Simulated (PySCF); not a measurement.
**One shape, several levels: C4H8 (isobutene)**

Aim: a comparison of 6 runs (HF/STO-3G, B2PLYP/6-31G*, B3LYP/6-31G*, BHLYP/6-31G*, PBE0/6-31G*, TPSS/6-31G*) of C4H8 (isobutene). Input form: a Python script.

Program for the calculation: PySCF 2.14.0.

4 further runs of the same task are left out: 4 set aside as unsound or not needed.

**What is known from experiment.**

Isobutene, C₄H₈: measured properties of the free molecule

Millimetre and submillimetre absorption spectroscopy of low-pressure gas at room temperature gives the rotational constants of the main isotopologue in its ground vibrational state: A = 9133.36452 ± 0.00012 MHz, B = 8381.87456 ± 0.00012 MHz and C = 4615.97690 ± 0.00011 MHz [1]. These constants include zero-point vibrational averaging, whose effect far exceeds the quoted uncertainties; constants computed from an equilibrium geometry would normally be slightly larger.

Gas-phase infrared spectroscopy, quoted from earlier work, places the A₁ fundamental ν₄ at 1661.1 cm⁻¹ [1]. For ν₁₉ (B₁) and ν₂₂ (B₂), the middle of three band features lies at 889.7 and 3086.0 cm⁻¹ respectively [1]. The B₁ and B₂ labels exchange if the molecular axes are chosen differently. All three are anharmonic fundamentals; for the C–H stretch ν₂₂, the harmonic frequency is higher by roughly 100 cm⁻¹ or more.

Two kinds of spectroscopy give the barrier to methyl internal rotation, both quoted from earlier work. Torsional vibrations in the gas phase lead to an effective barrier of 728 ± 3 cm⁻¹, or about 2.1 kcal/mol, while a microwave study gives 2.21 kcal/mol; the source regards the two as similar, and reports a higher barrier from the solid [1]. The gas-phase difference may come from the models used to extract the barrier. An old compiled value is 9.2 kJ/mol [7], close to the microwave result.

Compiled thermochemical data give an ideal-gas formation enthalpy of −17.9 kJ/mol at 298 K [2]. An older compilation has −3.343 kcal/mol [3], less negative than the modern value of about −4.0 kcal/mol. The compiled enthalpy of combustion to liquid water, −647.2 kcal/mol [8], is also old, and about 2 kcal/mol too large in magnitude.

Other compiled values are a first ionisation energy of 9.23 eV [4], a dipole moment of 0.5 debye [5] and, from proton NMR, a shift of 4.6 ppm for the olefinic =CH₂ protons [6]. They serve as general checks rather than fine tests.

Sources

[1] "Millimetre and submillimetre spectroscopy of isobutene and its detection in the molecular cloud G+0.693" (2023, arXiv:2309.17236)
[2] a printed reference work, on hydrocarbon photochemistry in outer planet atmospheres
[3] a printed reference work, on heats and free energies of formation of compounds
[4] a printed reference work, on ionisation energies of atoms and small molecules
[5] a printed reference work, on calculated versus experimental dipole moments of hydrocarbons
[6] a printed reference work, on proton NMR chemical shifts of organic compounds
[7] a printed reference work, on rotational constants, vibrational frequencies and rotation barriers of molecules
[8] a printed reference work, on heats of combustion of organic compounds

The runs below aren't set against these values.

## 1. The structure to begin with

C4H8 has 12 atoms, charge 0, and is taken as a singlet. SMILES: `C=C(C)C`. The C2–C4 distance was set to 1.944 Å, away from the relaxed value.

Bond lengths: C1–C2 1.329 Å, C2–C3 1.496 Å, C1–H5 1.085 Å, C1–H6 1.085 Å, C3–H7 1.095 Å, C3–H8 1.091 Å, C3–H9 1.095 Å, C4–H10 1.095 Å, C4–H11 1.091 Å, C4–H12 1.095 Å. Some angles: C1–C2–C3 122.2°, C2–C1–H5 121.4°, C2–C1–H6 121.4°, C2–C3–H7 110.8°, C2–C3–H8 111.8°, C2–C3–H9 110.8°, H5–C1–H6 117.1°, H7–C3–H8 108.4°, H7–C3–H9 106.5°, H8–C3–H9 108.4°. A long bond or contact: C2–C4 1.944 Å.

## 2. The energy at HF/STO-3G (run 1)

calc.py reads:

```python
from pyscf import gto, scf

mol = gto.Mole()
mol.atom = [
    ('C', (-0.711887, 1.676319, 0.084115)),
    ('C', (-0.217877, 0.461529, 0.300025)),
    ('C', (-0.084807, -0.110931, 1.675395)),
    ('C', (0.379100, -0.686080, -1.151630)),
    ('H', (-0.803247, 2.079979, -0.918355)),
    ('H', (-1.041867, 2.306609, 0.902705)),
    ('H', (-0.654437, -1.042071, 1.765315)),
    ('H', (-0.436957, 0.583129, 2.439315)),
    ('H', (0.958863, -0.362871, 1.891935)),
    ('H', (-0.178340, -1.628870, -1.155760)),
    ('H', (0.254300, -0.208180, -2.123920)),
    ('H', (1.435040, -0.949860, -1.029100)),
]
mol.max_memory = 1860
mol.verbose = 3
mol.basis = 'sto-3g'
mol.build()

mf = scf.RHF(mol)
mf.conv_tol = 1e-10
mf.kernel()
if not mf.converged:
    mf = mf.newton().run(mf.mo_coeff, mf.mo_occ)

etot = mf.e_tot
print('E(%s) = %.9f' % ('HF', etot))
```

Started as:

```sh
OMP_NUM_THREADS=1 python calc.py
```

The log of the run:

```text
converged SCF energy = -154.167531401196
E(HF) = -154.167531401
```

It took 0.54 s on 1 thread of Arm Neoverse V2, shared host; peak memory 0.1 GiB.

## 3. The energy at B2PLYP/6-31G(d) (spherical functions) (run 2)

geometry.xyz reads:

```xyz
12
C4H8
C     -0.711887     1.676319     0.084115
C     -0.217877     0.461529     0.300025
C     -0.084807    -0.110931     1.675395
C      0.379100    -0.686080    -1.151630
H     -0.803247     2.079979    -0.918355
H     -1.041867     2.306609     0.902705
H     -0.654437    -1.042071     1.765315
H     -0.436957     0.583129     2.439315
H      0.958863    -0.362871     1.891935
H     -0.178340    -1.628870    -1.155760
H      0.254300    -0.208180    -2.123920
H      1.435040    -0.949860    -1.029100
```

calc.py reads:

```python
from pyscf import gto, dft, mp

mol = gto.Mole()
mol.atom = 'geometry.xyz'
mol.max_memory = 1860
mol.charge = 0
mol.verbose = 4
mol.basis = '6-31g*'
mol.spin = 0
mol.build()

ks = dft.RKS(mol)
ks.xc = '0.53*HF + 0.47*B88, 0.73*LYP'
ks.grids.level = 5
ks.conv_tol = 1e-10
ks.kernel()
if not ks.converged:
    ks = ks.newton().run(ks.mo_coeff, ks.mo_occ)

pt = mp.MP2(ks, frozen=4).run()
e_final = ks.e_tot + 0.27 * pt.e_corr
print('PT2 part  %.8f' % (0.27 * pt.e_corr))
print(f'total energy: {e_final:.8f} hartree')
```

Started as:

```sh
OMP_NUM_THREADS=1 python calc.py
```

The log of the run:

```text
PySCF version 2.14.0

[... 84 lines left out ...]
converged SCF energy = -156.78451867471
[... 1 line left out ...]
******** <class 'pyscf.mp.mp2.RMP2'> ********
nocc = 12, nmo = 68
frozen orbitals 4
E(RMP2) = -157.422048758682  E_corr = -0.637530083971739
E(SCS-RMP2) = -157.422408794489  E_corr = -0.637890119779153
E_corr(same-spin) = -0.146706901138769
E_corr(oppo-spin) = -0.490823182832969
PT2 part  -0.17213312
total energy: -156.95665180 hartree
```

Run time: 17 s. Hardware: 1 thread of Arm Neoverse V2, shared host; peak memory 0.37 GiB.

Run 3 isn't shown in full; the table further down has it.

## 4. A single-point energy at BHLYP/6-31G(d) (spherical functions) (run 4)

input.py reads:

```python
from pyscf import gto, dft

system = gto.M(
    atom='''
C     -1.345271     3.167784     0.158954
C     -0.411728     0.872163     0.566965
C     -0.160262    -0.209629     3.166038
C      0.716395    -1.296503    -2.176265
H     -1.517917     3.930591    -1.735439
H     -1.968843     4.358859     1.705865
H     -1.236707    -1.969229     3.335962
H     -0.825729     1.101954     4.609637
H      1.811988    -0.685727     3.575239
H     -0.337014    -3.078118    -2.184070
H      0.480557    -0.393403    -4.013627
H      2.711833    -1.794975    -1.944717
''',
    spin=0,
    max_memory=1860,
    verbose=3,
    charge=0,
    unit='bohr',
    basis='6-31g*',
)

myscf = dft.RKS(system, xc='bhandhlyp')
myscf.grids.level = 5
myscf.conv_tol = 1e-10
myscf.kernel()
if not myscf.converged:
    myscf = myscf.newton().run(myscf.mo_coeff, myscf.mo_occ)

e_tot = myscf.e_tot
print('Final energy', e_tot)
```

Started as:

```sh
OMP_NUM_THREADS=1 python input.py
```

The log of the run:

```text
converged SCF energy = -157.056461531787
Final energy -157.05646153178742
```

It took 16 s on 1 thread of Arm Neoverse V2, shared host; peak memory 0.37 GiB.

Run 5 isn't shown in full; the table further down has it.

## 5. The energy at TPSS/6-31G(d) (spherical functions) (run 6)

run.py reads:

```python
from pyscf import gto, dft

mol = gto.M(
    atom=[
    ('C', (-0.711887, 1.676319, 0.084115)),
    ('C', (-0.217877, 0.461529, 0.300025)),
    ('C', (-0.084807, -0.110931, 1.675395)),
    ('C', (0.379100, -0.686080, -1.151630)),
    ('H', (-0.803247, 2.079979, -0.918355)),
    ('H', (-1.041867, 2.306609, 0.902705)),
    ('H', (-0.654437, -1.042071, 1.765315)),
    ('H', (-0.436957, 0.583129, 2.439315)),
    ('H', (0.958863, -0.362871, 1.891935)),
    ('H', (-0.178340, -1.628870, -1.155760)),
    ('H', (0.254300, -0.208180, -2.123920)),
    ('H', (1.435040, -0.949860, -1.029100)),
],
    max_memory=1860,
    basis='6-31g*',
    verbose=3,
    spin=0,
)

myscf = dft.RKS(mol, xc='tpss')
myscf.conv_tol = 1e-10
myscf.grids.level = 5
myscf.kernel()
if not myscf.converged:
    myscf = myscf.newton().run(myscf.mo_coeff, myscf.mo_occ)

energy = myscf.e_tot
print('E = %.10f Eh' % energy)
```

Started as:

```sh
OMP_NUM_THREADS=1 python run.py
```

The log of the run:

```text
converged SCF energy = -157.200541994938
E = -157.2005419949 Eh
```

It took 31 s on 1 thread of Arm Neoverse V2, shared host; peak memory 0.41 GiB.

## 6. The series

```
run                                level  frozen core orbitals  integration grid  energy (Eh)  dipole moment (D)  HOMO energy (eV)  LUMO energy (eV)  wall time
  1                            HF/STO-3G                     –                 –  -154.167531               0.43             -8.18              8.97     0.54 s
  2  B2PLYP/6-31G* (spherical functions)                     4                 5  -156.956652               0.44             -7.91              2.72       17 s
  3   B3LYP/6-31G* (spherical functions)                     –                 5  -157.172906               0.45             -6.71              0.93       16 s
  4   BHLYP/6-31G* (spherical functions)                     –                 5  -157.056462               0.44             -7.99              2.38       16 s
  5    PBE0/6-31G* (spherical functions)                     –                 5  -156.964027               0.46             -6.99              1.12       15 s
  6    TPSS/6-31G* (spherical functions)                     –                 5  -157.200542               0.44             -5.84              0.23       31 s
```

## 7. What came out

| quantity | value |
| --- | --- |
| run 6: total energy | -157.20054 Eh |
| run 6: dipole moment | 0.44 D |
| run 6: HOMO energy | -5.84 eV |
| run 6: LUMO energy | 0.23 eV |
| run 6: HOMO–LUMO gap | 6.06 eV |

What this shows: The dipole moment (its size) runs from 0.43 D (HF/STO-3G) to 0.46 D (PBE0/6-31G*). The two ends differ in method and basis. The HOMO–LUMO gap runs from 6.06 eV (TPSS/6-31G*) to 17.16 eV (HF/STO-3G). Totals of different functionals can't be ranked against each other. In run 1 the basis is minimal, so the values are rough. All runs together took 95 s, the longest 31 s.
